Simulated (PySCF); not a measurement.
**C3H2O (propiolaldehyde): levels of theory compared**

Aim: a comparison of 6 runs (BHLYP/6-311+G**, CAM-B3LYP/6-311+G**, M06-2X/6-311+G**, M06-L/6-311+G**, wB97M-V/6-311+G**, wB97X/6-311+G**) of C3H2O (propiolaldehyde). 

The calculation is run with PySCF 2.14.0.

1 further run of the same task is left out (it didn't finish).

**What is known from experiment.**

Propynal (HC≡C–CHO), free molecule: measured structure, rotational constants and dipole moment

Rotational spectroscopy gives the most precise data. A least-squares fit to Fourier-transform microwave and millimetre-wave lines of the main isotopologue in the gas phase, new lines being combined with literature ones, yields A = 68035.25798 ± 0.00032 MHz, B = 4826.223741 ± 0.000022 MHz and C = 4499.591856 ± 0.000023 MHz (S reduction, Iʳ representation) [2]. An earlier fit tabulated beside it differs by about 1 kHz in A and 0.1 kHz in B and C [2]. The constants belong to the ground vibrational state, and zero-point motion changes them by far more than these uncertainties, so constants computed from an equilibrium geometry need a vibrational correction before comparison.

Electron diffraction on the gas, analysed together with microwave data, gives the individual bond lengths and angles. A reference work lists these thermal-average (r_g) distances from a 1972 study: C≡C 1.211 ± 0.006 Å, C=O 1.214 ± 0.005 Å, C–C 1.4527 ± 0.0023 Å, acetylenic C–H 1.085 ± 0.007 Å and aldehyde C–H 1.130 ± 0.006 Å [1]. The C≡C and C=O lengths differ by less than their uncertainties, whereas the aldehyde C–H bond is clearly longer than the acetylenic one.

The angles from the same study refer to the zero-point average structure: C–C=O is 124.2 ± 0.2°, O=C–H 122.1 ± 0.8° and C≡C–C 178.6 ± 0.3° [1]. The chain is thus slightly bent, with the triple bond anti to C=O [1]. Because distances and angles are averaged differently, they do not form a single consistent geometry.

For the total electric dipole moment, a reference work gives 2.47 D [3], slightly above the usual value of about 2.4 D.

Sources

[1] a printed reference work, on gas-phase structures of small organic molecules
[2] "High Spectral Resolution Observations of Propynal (HCCCHO) towards TMC-1 from the GOTHAM Large Program on the Green Bank Telescope" (2024, arXiv:2409.16435)
[3] a printed reference work, on electric dipole moments of carbon-containing molecules

The runs below aren't set against these values.

### 1 The structure to begin with

C3H2O has 6 atoms, charge 0, and is taken as a singlet. SMILES: `C#CC=O`. The C3–O4 distance was set to 2.645 Å, away from the relaxed value. At this shape a bond of the SMILES string is far longer than usual.

Bond lengths: C1–C2 1.202 Å, C2–C3 1.444 Å, C1–H5 1.066 Å, C3–H6 1.106 Å. Angles: C1–C2–C3 177.4°, C2–C1–H5 178.9°, C2–C3–H6 114.4°.

### 2 A single-point energy at BHLYP/6-311+G(d,p) (run 1)

Contents of run.py:

```python
from pyscf import gto, dft

molecule = gto.M(
    atom='''
C    0.348168   2.310279  -1.217797
C    0.614068   1.447579  -0.424597
C    0.983068   0.447079   0.548403
O   -0.319100  -1.829900   0.889400
H    0.096968   3.064379  -1.927497
H    1.870268   0.706279   1.156003
''',
    charge=0,
    basis='6-311+g**',
    verbose=4,
    max_memory=1860,
)

mf = dft.RKS(molecule, xc='bhandhlyp')
mf.conv_tol = 1e-10
mf.grids.level = 5
mf.kernel()
if not mf.converged:
    mf = mf.newton().run(mf.mo_coeff, mf.mo_occ)

e_tot = mf.e_tot
print('E(%s) = %.9f' % ('BHLYP', e_tot))
```

The run is started by

```
OMP_NUM_THREADS=1 python run.py
```

Log:

```text
PySCF version 2.14.0

[... 94 lines left out ...]
converged SCF energy = -190.260536419725
E(BHLYP) = -190.260536420
```

Run time: 91 s. Hardware: 1 thread of Intel Xeon at 2.50GHz (Skylake/Cascade Lake), shared host; peak memory 0.5 GiB.

### 3 The energy at CAM-B3LYP/6-311+G(d,p) (run 2)

Contents of job.py:

```python
from pyscf import gto, dft

mol = gto.M(
    atom=[
    ('C', (0.348168, 2.310279, -1.217797)),
    ('C', (0.614068, 1.447579, -0.424597)),
    ('C', (0.983068, 0.447079, 0.548403)),
    ('O', (-0.319100, -1.829900, 0.889400)),
    ('H', (0.096968, 3.064379, -1.927497)),
    ('H', (1.870268, 0.706279, 1.156003)),
],
    basis='6-311+g**',
    verbose=3,
    max_memory=1860,
    spin=0,
)

mf = dft.RKS(mol)
mf.xc = 'cam-b3lyp'
mf.grids.level = 5
mf.conv_tol = 1e-10
mf.kernel()
if not mf.converged:
    mf = mf.newton().run(mf.mo_coeff, mf.mo_occ)

etot = mf.e_tot
print('Final energy', etot)
```

The run is started by

```
OMP_NUM_THREADS=1 python job.py
```

Log:

```text
converged SCF energy = -190.274518863437
Final energy -190.27451886343658
```

Run time: 2.2 min. Hardware: 1 thread of Intel Xeon at 2.50GHz (Skylake/Cascade Lake), shared host; peak memory 0.5 GiB.

Runs 3 to 4 aren't shown in full; the table further down has their settings and results.

### 4 A single-point energy at wB97M-V/6-311+G(d,p) (run 5)

Contents of geometry.xyz:

```xyz
6
C3H2O
C      0.348168     2.310279    -1.217797
C      0.614068     1.447579    -0.424597
C      0.983068     0.447079     0.548403
O     -0.319100    -1.829900     0.889400
H      0.096968     3.064379    -1.927497
H      1.870268     0.706279     1.156003
```

Contents of run.py:

```python
from pyscf import gto, dft

system = gto.Mole()
system.atom = 'geometry.xyz'
system.basis = '6-311+g**'
system.charge = 0
system.max_memory = 1860
system.verbose = 3
system.build()

ks = dft.RKS(system, xc='wb97m-v')
ks.grids.level = 5
ks.conv_tol = 1e-10
ks.nlcgrids.level = 1
ks.kernel()
if not ks.converged:
    ks = ks.newton().run(ks.mo_coeff, ks.mo_occ)

e_final = ks.e_tot
print('Final energy', e_final)
```

The run is started by

```
OMP_NUM_THREADS=1 python run.py
```

Log:

```text
converged SCF energy = -190.302403053202
Final energy -190.30240305320189
```

Run time: 6.4 min. Hardware: 1 thread of Intel Xeon at 2.50GHz (Skylake/Cascade Lake), shared host; peak memory 0.56 GiB.

### 5 The energy at wB97X/6-311+G(d,p) (run 6)

Contents of calc.py:

```python
from pyscf import gto, dft

molecule = gto.M(
    atom=[
    ('C', (0.348168, 2.310279, -1.217797)),
    ('C', (0.614068, 1.447579, -0.424597)),
    ('C', (0.983068, 0.447079, 0.548403)),
    ('O', (-0.319100, -1.829900, 0.889400)),
    ('H', (0.096968, 3.064379, -1.927497)),
    ('H', (1.870268, 0.706279, 1.156003)),
],
    charge=0,
    spin=0,
    max_memory=1860,
    basis='6-311+g**',
    verbose=3,
)

mf = dft.RKS(molecule, xc='wb97x')
mf.grids.level = 5
mf.conv_tol = 1e-10
mf.kernel()
if not mf.converged:
    mf = mf.newton().run(mf.mo_coeff, mf.mo_occ)

e_tot = mf.e_tot
print(f'total energy: {e_tot:.8f} hartree')
```

The run is started by

```
OMP_NUM_THREADS=1 python calc.py
```

Log:

```text
converged SCF energy = -190.303834974875
total energy: -190.30383497 hartree
```

It took 2.3 min on 1 thread of Intel Xeon at 2.50GHz (Skylake/Cascade Lake), shared host; peak memory 0.49 GiB.

### 6 Overview of the runs

| run | level | nlc grid | energy (Eh) | dipole moment (D) | HOMO energy (eV) | LUMO energy (eV) | wall time |
| --- | --- | --- | --- | --- | --- | --- | --- |
| 1 | BHLYP/6-311+G** | – | -190.260536 | 5.55 | -8.87 | -3.37 | 91 s |
| 2 | CAM-B3LYP/6-311+G** | – | -190.274519 | 6.55 | -9.26 | -3.69 | 2.2 min |
| 3 | M06-2X/6-311+G** | – | -190.281816 | 5.74 | -8.96 | -3.70 | 2.6 min |
| 4 | M06-L/6-311+G** | – | -190.353691 | 6.57 | -5.94 | -5.72 | 4.2 min |
| 5 | wB97M-V/6-311+G** | 1 | -190.302403 | 6.13 | -10.07 | -2.57 | 6.4 min |
| 6 | wB97X/6-311+G** | – | -190.303835 | 6.17 | -10.24 | -2.50 | 2.3 min |

### 7 What came out

| quantity | value |
| --- | --- |
| run 6: total energy | -190.30383 Eh |
| run 6: dipole moment | 6.17 D |
| run 6: HOMO energy | -10.24 eV |
| run 6: LUMO energy | -2.50 eV |
| run 6: HOMO–LUMO gap | 7.73 eV |

**Reading.** The dipole moment (its size) runs from 5.55 D (BHLYP/6-311+G**) to 6.57 D (M06-L/6-311+G**). The HOMO–LUMO gap runs from 0.22 eV (M06-L/6-311+G**) to 7.73 eV (wB97X/6-311+G**). Totals of different functionals can't be ranked against each other. In runs 1, 2, 3, 4, 5, 6 a closed-shell determinant meets a far-stretched bond, which it describes badly. All runs together took 19 min, the longest 6.4 min.
